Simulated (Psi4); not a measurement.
# S2 (sulfur dimer) at UDSD-PBEP86/cc-pVTZ (density fitting for correlation)

Aim: the vertical ionisation energy of S2 (sulfur dimer) at UDSD-PBEP86/cc-pVTZ (density fitting for correlation), from 2 runs. 

Program for the calculation: Psi4 1.11.

3 further runs of the same task are left out: 1 that didn't finish, 2 set aside as unsound or not needed.

**What is known from experiment.**

Reference works put the equilibrium bond length of gaseous S₂ at 1.889 Å [7] and, rounded, 1.89 Å [8]. The harmonic stretching constant is 725.68 cm⁻¹ for ³²S₂ [7], with 725.6 cm⁻¹ also tabulated [8]; both are harmonic constants, not observed fundamentals. For dissociation into two sulfur atoms, compilations give 102.6 kcal/mol at 298 K [4], a figure that recurs as the S–S bond energy [5], and a D₀ of 4.38 eV [6]. D₀ is counted from the lowest vibrational level to ground-state atoms. A well depth calculated without spin-orbit coupling should therefore exceed it by about 0.09 eV, half from zero-point energy and half from the spin-orbit splitting of the atoms. The compiled enthalpy of formation of the gas is 30.80 ± 0.2 kcal/mol at 0 K [1] and 31.02 kcal/mol at 298.15 K, the latter relative to rhombic sulfur [2]; a third table has 129.03 kJ/mol [3], which falls between them. These enthalpies involve the solid element as well as the molecule, so the dissociation energy is the more direct comparison for a molecular calculation.

The first ionisation energy is compiled as 9.36 eV [9] and 9.4 eV [8], while a photoelectron value of 9.38 eV is quoted from earlier work [10]. The compiled electron affinity is 1.66 eV [11]. Double ionisation was measured by electron-ion coincidence spectroscopy on an effusive vapour from heated HgS, with ion selection used to exclude mercury contamination [10]. Spectra taken at photon energies of 40.81 and 90 eV were very similar and place vertical double ionisation at 27.3 ± 0.8 eV, leading to the ¹Σg⁺ state formed by removing the two outermost πg electrons [10]. By comparison with calculations, the next two dication states were assigned as 1 ³Σu⁺, a weak shoulder with an energy of 28.8 ± 0.8 eV, and 1 ³Δu, a stronger peak near 30.0 ± 0.8 eV [10]. In the charge-separated channel, which yields S⁺ + S⁺, the most prominent feature lies at 30.9 ± 0.8 eV and was identified as 1 ³Πg [10]. The error ranges of neighbouring dication states overlap.

Sources

[1] a printed reference work, on enthalpies of formation of small gas molecules
[2] a printed reference work, on heats and free energies of formation of compounds
[3] a printed reference work, on thermochemical and exergy tables of inorganic chemicals
[4] a printed reference work, on bond dissociation energies of gaseous molecules
[5] a printed reference work, on lone pairs, electronegativity and diatomic bond energies
[6] a printed reference work, on spectroscopic constants of diatomic molecules
[7] a printed reference work, on spectroscopic constants of diatomic molecules
[8] a printed reference work, on atomic polarizabilities and spectroscopic constants of diatomic molecules
[9] a printed reference work, on ionic radii, ionisation potentials and electron affinities
[10] "An experimental and theoretical characterization of the electronic structure of doubly ionised disulfur" (2022, doi:10.1038/s41598-022-16327-8)
[11] a printed reference work, on molecular dipole moments, polarizabilities and electron affinities

This is context; the session makes no direct comparison.

**1. Starting point**

The species is S2 (2 atoms), meant as a triplet with charge 0. As SMILES, `S=S`. The bond length is the measured one.

Bond lengths: S1–S2 1.889 Å.

**2. A single-point energy at UDSD-PBEP86/cc-pVTZ (density fitting for correlation)**

Contents of s2.inp:

```
memory 1600 mb

molecule geom {
  0 3
  S
  S 1 r2

  r2 = 1.8892
  units angstrom
  symmetry c1
}

set {
  reference uks
  puream true
  e_convergence 1e-09
  d_convergence 1e-08
  scf_type pk
  dft_radial_points 99
  dft_spherical_points 590
  num_frozen_docc 10
  maxiter 100
}

energy('dsd-pbep86/cc-pVTZ')
```

Command:

```sh
$ psi4 -i s2.inp -o s2.out -n 1
```

s2.out:

```text
[...]
  Running in c1 symmetry.
[...]
  Nuclear repulsion =   71.707265472962106
[...]
  Multiplicity = 3
[...]
  Nalpha       = 17
  Nbeta        = 15
[...]
    Number of basis functions: 68
[...]
   @UKS iter   1:  -795.61599335541132   -3.28395e-01   2.57114e-03 DIIS/ADIIS
[...]
   @UKS iter  10:  -795.63175283231988   -6.02540e-12   4.19508e-09 DIIS
[...]
   @S^2 Observed:                2.032006418E+00
[...]
    Orbital Energies [Eh]
    ---------------------
    Alpha Occupied:
       1A    -90.942328     2A    -90.942327     3A     -8.666504
       4A     -8.666200     5A     -6.444853     6A     -6.444853
       7A     -6.444785     8A     -6.444785     9A     -6.438166
      10A     -6.437227    11A     -1.025166    12A     -0.790151
      13A     -0.492151    14A     -0.487550    15A     -0.487550
      16A     -0.337338    17A     -0.337338
    Alpha Virtual:
      18A      0.079704    19A      0.265374    20A      0.309984
      21A      0.309984    22A      0.327516    23A      0.362760
      24A      0.362760    25A      0.374580    26A      0.387864
[...]
  @UKS Final Energy:  -795.63175283231988
   => Energetics <=
    Nuclear Repulsion Energy =             71.7072654729621064
    One-Electron Energy =               -1241.8977123522467991
    Two-Electron Energy =                 389.1091402686520269
    DFT Exchange-Correlation Energy =     -14.5504462216871548
    Empirical Dispersion Energy =           0.0000000000000000
    VV10 Nonlocal Energy =                  0.0000000000000000
    Total Energy =                       -795.6317528323198758
[...]
 Multipole Moments:
 ------------------------------------------------------------------------------------
     Multipole            Electronic (a.u.)      Nuclear  (a.u.)        Total (a.u.)
 ------------------------------------------------------------------------------------
 L = 1.  Multiply by 2.5417464519 to convert [e a0] to [Debye]
 Dipole X            :          0.0000000            0.0000000            0.0000000
 Dipole Y            :          0.0000000            0.0000000            0.0000000
 Dipole Z            :         -0.0000000            0.0000000           -0.0000000
 Magnitude           :                                                    0.0000000
[...]
```

It took 20 s on 1 thread of Intel Xeon Platinum 8175M at 2.50GHz (Skylake/Cascade Lake), shared host; peak memory 0.64 GiB.

**3. The doublet cation at the same level**

Contents of run.py:

```python
import psi4

psi4.set_memory(1600000000)
psi4.set_num_threads(1)
psi4.set_output_file('psi4.out', False)

molecule = psi4.geometry("""
1 2
S
S 1 1.8892
symmetry c1
""")

psi4.set_options({
    'basis': 'cc-pVTZ',
    'reference': 'uks',
    'puream': True,
    'e_convergence': 1e-09,
    'd_convergence': 1e-08,
    'scf_type': 'pk',
    'dft_radial_points': 99,
    'dft_spherical_points': 590,
    'num_frozen_docc': 10,
    'maxiter': 100,
})

e = psi4.energy('dsd-pbep86', molecule=molecule)
print(f'total energy {e:.8f} hartree = {e * 27.211386:.5f} eV')
```

Command:

```sh
$ python run.py
```

psi4.out:

```text
[...]
  Running in c1 symmetry.
[...]
  Nuclear repulsion =   71.707265472962106
[...]
  Multiplicity = 2
[...]
  Nalpha       = 16
  Nbeta        = 15
[...]
    Number of basis functions: 68
[...]
   @UKS iter   1:  -795.25166878573702    3.59296e-02   2.62405e-03 ADIIS/DIIS
[...]
   @UKS iter  10:  -795.27593278066149   -7.50333e-12   6.33596e-09 DIIS
[...]
   @S^2 Observed:                7.671141480E-01
[...]
    Orbital Energies [Eh]
    ---------------------
    Alpha Occupied:
       1A    -91.276820     2A    -91.276818     3A     -8.993898
       4A     -8.993542     5A     -6.772210     6A     -6.772143
       7A     -6.766644     8A     -6.766554     9A     -6.765118
      10A     -6.764179    11A     -1.309717    12A     -1.053845
      13A     -0.774260    14A     -0.770941    15A     -0.711679
      16A     -0.618733
    Alpha Virtual:
      17A     -0.374394    18A     -0.173425    19A      0.017492
      20A      0.062152    21A      0.065180    22A      0.100648
      23A      0.100674    24A      0.100690    25A      0.133735
[...]
  @UKS Final Energy:  -795.27593278066149
   => Energetics <=
    Nuclear Repulsion Energy =             71.7072654729621064
    One-Electron Energy =               -1231.8435731939639481
    Two-Electron Energy =                 379.3043797004017392
    DFT Exchange-Correlation Energy =     -14.4440047600613823
    Empirical Dispersion Energy =           0.0000000000000000
    VV10 Nonlocal Energy =                  0.0000000000000000
    Total Energy =                       -795.2759327806614920
[...]
 Multipole Moments:
 ------------------------------------------------------------------------------------
     Multipole            Electronic (a.u.)      Nuclear  (a.u.)        Total (a.u.)
 ------------------------------------------------------------------------------------
 L = 1.  Multiply by 2.5417464519 to convert [e a0] to [Debye]
 Dipole X            :          0.0000000            0.0000000            0.0000000
 Dipole Y            :          0.0000000            0.0000000            0.0000000
 Dipole Z            :          0.0000000            0.0000000            0.0000000
 Magnitude           :                                                    0.0000000
[...]
```

Standard output:

```text
total energy -795.45194642 hartree = -21645.34996 eV
```

Run time: 22 s. Hardware: 1 thread of Intel Xeon Platinum 8175M at 2.50GHz (Skylake/Cascade Lake), shared host; peak memory 0.64 GiB.

**4. Outcome**

At UDSD-PBEP86/cc-pVTZ (density fitting for correlation), 10 core orbitals frozen:

```
                                                                quantity          value
                                                triplet S2: total energy  -795.79898 Eh
    triplet S2: HOMO energy (SCF part's orbitals) (highest over α and β)       -9.18 eV
     triplet S2: LUMO energy (SCF part's orbitals) (lowest over α and β)       -1.26 eV
                                                        triplet S2: ⟨S²⟩          2.032
                                            doublet cation: total energy  -795.45195 Eh
doublet cation: HOMO energy (SCF part's orbitals) (highest over α and β)      -16.84 eV
 doublet cation: LUMO energy (SCF part's orbitals) (lowest over α and β)      -10.19 eV
                                                    doublet cation: ⟨S²⟩          0.767
                      vertical ionisation energy (to the doublet cation)       9.443 eV
```

In words: Removing an electron at fixed nuclei costs 9.44 eV (218 kcal/mol).
